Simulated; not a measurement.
**HNO2 (nitrous acid): levels of theory compared**

Aim: a comparison of 6 runs (CAM-B3LYP/STO-3G, HSE06/STO-3G, PBE/STO-3G, UPBE0/STO-3G, RPA@PBE/STO-3G, MP2/STO-3G) of HNO2 (nitrous acid). 

The results are computed with an electronic-structure code.

54 further runs of the same task are left out: 1 that didn't finish, 53 set aside as unsound or not needed.

**Experimental background.**

Nitrous acid has planar trans and cis conformers, which need separate calculations. For the ideal gas at 0 K, a reference work gives formation enthalpies from the elements of $-17.37 \pm 0.32$ kcal/mol (trans) and $-16.85 \pm 0.32$ kcal/mol (cis) [1]. Another compilation gives $-78.66$ and $-76.57$ kJ/mol, respectively, for the gas [2]; these fit room temperature rather than 0 K, since the thermal shift makes the formation enthalpy more negative by roughly 6 kJ/mol. Both place trans lower, by $0.52$ kcal/mol [1] and $2.09$ kJ/mol [2]. Zero-point energy makes the 0 K formation enthalpies less negative than static reaction energies, by roughly 5 kcal/mol. The total dipole moment of the gas-phase cis conformer is compiled as $1.423$ D [4].

Infrared spectra were taken at 11 K in solid argon, on material sublimed from electron-irradiated ice and redeposited with the argon; both conformers were identified by comparison with literature band positions [3]. The trans lines include the O–H stretch at $3568.4$ cm$^{-1}$, the N=O stretch at $1688.1$ cm$^{-1}$ and, as the lower member of a close pair, the N–O–H bend at $1263.8$ cm$^{-1}$ [3]. For cis, the N=O stretch lies at $1632.8$ cm$^{-1}$ and the N–O stretch at $850.2$ cm$^{-1}$ [3]. These are anharmonic fundamentals of a molecule held in a matrix. A harmonic calculation should place the O–H stretch higher, by roughly 200 cm$^{-1}$, mostly through anharmonicity, with a smaller contribution from the lowering of this mode by argon.

Sources

[1] a printed reference work, on enthalpies of formation of small gas molecules
[2] a printed reference work, on thermochemical data and chemical exergy of inorganic compounds
[3] "VIZSLA -- Versatile Ice Zigzag Sublimation Setup for Laboratory Astrochemistry" (2021, arXiv:2107.00445)
[4] a printed reference work, on electric dipole moments of small molecules

This is context; the session makes no direct comparison.

### Step 1. The system as given

HNO2: 4 atoms, total charge 0, spin state singlet. SMILES: `O=NO`. The O3–N2 distance was set to 3.481 Å, away from the relaxed value. At this shape a bond of the SMILES string is far longer than usual.

Bond lengths: O1–N2 1.181 Å, O3–H4 0.968 Å.

### Step 2. The energy at CAM-B3LYP/STO-3G (run 1)

The input, in.yaml:

```yaml
crystal:
  periodic: [false, false, false]
  atoms:
    - {symbol: O, position_ang: [1.439552, -1.195283, 2.810246]}
    - {symbol: N, position_ang: [1.334162, -1.652393, 1.726216]}
    - {symbol: O, position_ang: [-0.357270, 0.415910, -0.505360]}
    - {symbol: H, position_ang: [-0.386730, -0.050180, -1.353230]}
basis:
  gaussian:
    orbitals: STO-3G
accuracy: high
hamiltonian:
  xc: {name: CAM-B3LYP}
```

Command:

```console
$ dft run in.yaml --threads 1 --pin off --max-ram 2610MiB --events-out events.jsonl --progress --plain --runs-dir runs
```

The program printed:

```text
Warning: RAYON_NUM_THREADS=1 ignored (pool sized by the plan → 1); use --threads N
Functional definition: CAM-B3LYP
  name "CAM-B3LYP"
  parameter alpha = 0.19
  parameter beta = 0.46
  parameter omega = 0.33/bohr
  parameter ac = 0.81
  exchange = (1 - alpha - beta)*b88_x + beta*b88_x_sr(omega) + alpha*exact_x + beta*exact_x_lr(omega)
  correlation = (1 - ac)*vwn5_c + ac*lyp_c
241 factors; integrals over basis functions are off by at most 2.3e-8 eV
141 factors; integrals over basis functions are off by at most 1.1e-9 eV
mean field evaluation 1: about -5500.3697 eV, gradient 2.8e1 eV
mean field evaluation 2: about -5102.1296 eV, gradient 9.8e1 eV
mean field evaluation 4: about -5374.1248 eV, gradient 6.9e1 eV
mean field evaluation 8: about -5507.0279 eV, gradient 2.3e1 eV
mean field evaluation 16: about -5512.2527 eV, gradient 5.4e-9 eV
mean field evaluation 32: about -5511.4837 eV, gradient 8.8e0 eV
mean field -5512.25271110 eV, -202.5715507938 hartree, gradient 2.8e-8 eV, S^2 0.000000; 4 other end points of the search recorded, 0 dependent functions left out
reference -5512.25272268 eV, -202.5715512194 hartree; 12, 12 occupied and 4, 4 virtual orbitals, 241 factors
Total energy: -5512.25272268 eV, -202.5715512194 hartree
```

Run time: 1.1 s. Hardware: 1 thread of Intel Xeon Platinum 8559C (Emerald Rapids), shared host.

### Step 3. A single-point energy at HSE06/STO-3G (run 2)

The input, in.yaml:

```yaml
crystal:
  periodic: [false, false, false]
  atoms:
    - symbol: O
      position_ang: [1.439552, -1.195283, 2.810246]
    - symbol: "N"
      position_ang: [1.334162, -1.652393, 1.726216]
    - symbol: O
      position_ang: [-0.357270, 0.415910, -0.505360]
    - symbol: H
      position_ang: [-0.386730, -0.050180, -1.353230]
basis:
  gaussian: {orbitals: STO-3G}
hamiltonian: {xc: hse06}
accuracy: high
```

Command:

```console
$ dft run in.yaml --threads 1 --pin off --max-ram 2610MiB --events-out events.jsonl --progress --plain --runs-dir runs
```

The program printed:

```text
Warning: RAYON_NUM_THREADS=1 ignored (pool sized by the plan → 1); use --threads N
Functional definition: HSE06
  name "HSE06"
  parameter a = 0.25
  parameter omega = 0.11/bohr
  exchange = pbe_x - a*pbe_x_sr(omega) + a*exact_x_sr(omega)
  correlation = pbe_c
241 factors; integrals over basis functions are off by at most 2.3e-8 eV
54 factors; integrals over basis functions are off by at most 3.4e-10 eV
mean field evaluation 1: about -5497.7060 eV, gradient 2.9e1 eV
mean field evaluation 2: about -5098.7847 eV, gradient 9.9e1 eV
mean field evaluation 4: about -5373.3106 eV, gradient 6.6e1 eV
mean field evaluation 8: about -5499.4835 eV, gradient 1.9e1 eV
mean field evaluation 16: about -5510.3005 eV, gradient 3.4e-2 eV
mean field evaluation 32: about -5510.2753 eV, gradient 1.1e-1 eV
mean field evaluation 64: about -5496.1363 eV, gradient 5.7e1 eV
mean field -5510.30054821 eV, -202.4998101310 hartree, gradient 5.7e-8 eV, S^2 0.000000; 5 other end points of the search recorded, 0 dependent functions left out
reference -5510.30054964 eV, -202.4998101835 hartree; 12, 12 occupied and 4, 4 virtual orbitals, 241 factors
Total energy: -5510.30054964 eV, -202.4998101835 hartree
```

Wall time 1.4 s (1 thread of Intel Xeon Platinum 8559C (Emerald Rapids), shared host).

Run 3 isn't shown in full; the table further down has it.

### Step 4. The energy at UPBE0/STO-3G (run 4)

The input, molecule.yaml:

```yaml
basis:
  gaussian:
    orbitals: STO-3G
crystal:
  periodic: [false, false, false]
  atoms:
    - symbol: O
      position_ang: [1.439552, -1.195283, 2.810246]
    - symbol: N
      position_ang: [1.334162, -1.652393, 1.726216]
    - symbol: O
      position_ang: [-0.357270, 0.415910, -0.505360]
    - symbol: H
      position_ang: [-0.386730, -0.050180, -1.353230]
hamiltonian:
  xc: {name: PBE0}
magnetization:
  spin_polarized: true
  initial_magnetization: 0
accuracy: high
```

Command:

```console
$ dft run molecule.yaml --threads 1 --pin off --max-ram 2610MiB --events-out events.jsonl --progress --plain --runs-dir runs
```

The program printed (excerpt; [...] marks lines left out):

```text
Warning: RAYON_NUM_THREADS=1 ignored (pool sized by the plan → 1); use --threads N
Functional definition: PBE0
  name "PBE0"
[...]
241 factors; integrals over basis functions are off by at most 2.3e-8 eV
[...]
mean field -5513.33283977 eV, -202.6112447903 hartree, gradient 2.1e-8 eV, S^2 1.001966; 6 other end points of the search recorded, 0 dependent functions left out
reference -5513.33284086 eV, -202.6112448302 hartree; 12, 12 occupied and 4, 4 virtual orbitals, 241 factors
Total energy: -5513.33284086 eV, -202.6112448302 hartree
```

Run time: 12 s. Hardware: 1 thread of Intel Xeon Platinum 8559C (Emerald Rapids), shared host; peak memory 0.13 GiB.

Run 5 isn't shown in full; the table further down has it.

### Step 5. A single-point energy at MP2/STO-3G (run 6)

The input, run.yaml:

```yaml
crystal:
  periodic: [false, false, false]
  atoms:
    - {symbol: O, position_ang: [1.439552, -1.195283, 2.810246]}
    - {symbol: N, position_ang: [1.334162, -1.652393, 1.726216]}
    - {symbol: O, position_ang: [-0.357270, 0.415910, -0.505360]}
    - {symbol: H, position_ang: [-0.386730, -0.050180, -1.353230]}
basis:
  gaussian: {orbitals: STO-3G}
accuracy: high
correlation: {method: mp2, frozen_orbitals: {H: 0, "N": 1, O: 1}}
```

Command:

```console
$ dft run run.yaml --threads 1 --pin off --max-ram 2610MiB --events-out events.jsonl --progress --plain --runs-dir runs
```

The program printed (excerpt; [...] marks lines left out):

```text
Warning: RAYON_NUM_THREADS=1 ignored (pool sized by the plan → 1); use --threads N
Functional definition: HF
  name "HF"
[...]
241 factors; integrals over basis functions are off by at most 2.3e-8 eV
[...]
mean field -5485.70647521 eV, -201.5959946185 hartree, gradient 2.7e-8 eV, S^2 0.000000; 6 other end points of the search recorded, 0 dependent functions left out; unrestricted orbitals would lower it
[...]
unrestricted determinant -5494.03479834 eV, -201.9020548486 hartree, S^2 1.3521
3 core orbitals not correlated: weight in the atoms' cores, before any rotation towards them, 1.000 or more for the frozen orbitals, at most 0.000 for the correlated occupied ones
reference -5485.70647521 eV, -201.5959946185 hartree; 9, 9 occupied and 4, 4 virtual orbitals, 241 factors
second order -13.17828805 eV of doubles, -0.00000000 eV of singles
Total energy: -5498.88476326 eV, -202.0802877717 hartree
```

It took 0.16 s on 1 thread of Intel Xeon Platinum 8559C (Emerald Rapids), shared host.

### Step 6. The series

```csv
run,level,frozen core orbitals,energy (Eh),wall time
1,CAM-B3LYP/STO-3G,–,-202.571551,1.1 s
2,HSE06/STO-3G,–,-202.499810,1.4 s
3,PBE/STO-3G,–,-202.548934,1.1 s
4,UPBE0/STO-3G,–,-202.611245,12 s
5,RPA@PBE/STO-3G,3,-202.165173,1.4 s
6,MP2/STO-3G,3,-202.080288,0.16 s
```

### Step 7. What came out

```
                                          quantity          value
                               run 6: total energy  -202.08029 Eh
run 6: correlation energy (3 core orbitals frozen)     -484.3 mEh
```

What this shows: Totals of different functionals can't be ranked against each other. In runs 5, 6 the log says that unrestricted orbitals would lower the reference, so the values rest on an unstable closed-shell determinant (other closed-shell runs at this shape may share the fault). In runs 1, 2, 3, 4, 5, 6 the basis is minimal, so the values are rough. In runs 1, 2, 3, 5, 6 a closed-shell determinant meets a far-stretched bond, which it describes badly. Spin contamination of the reference: run 4 ⟨S²⟩ = 1.00. Where it is this large, the reference is a mixture of spin states, and values that rest on it are in doubt. All runs together took 17 s, the longest 12 s.
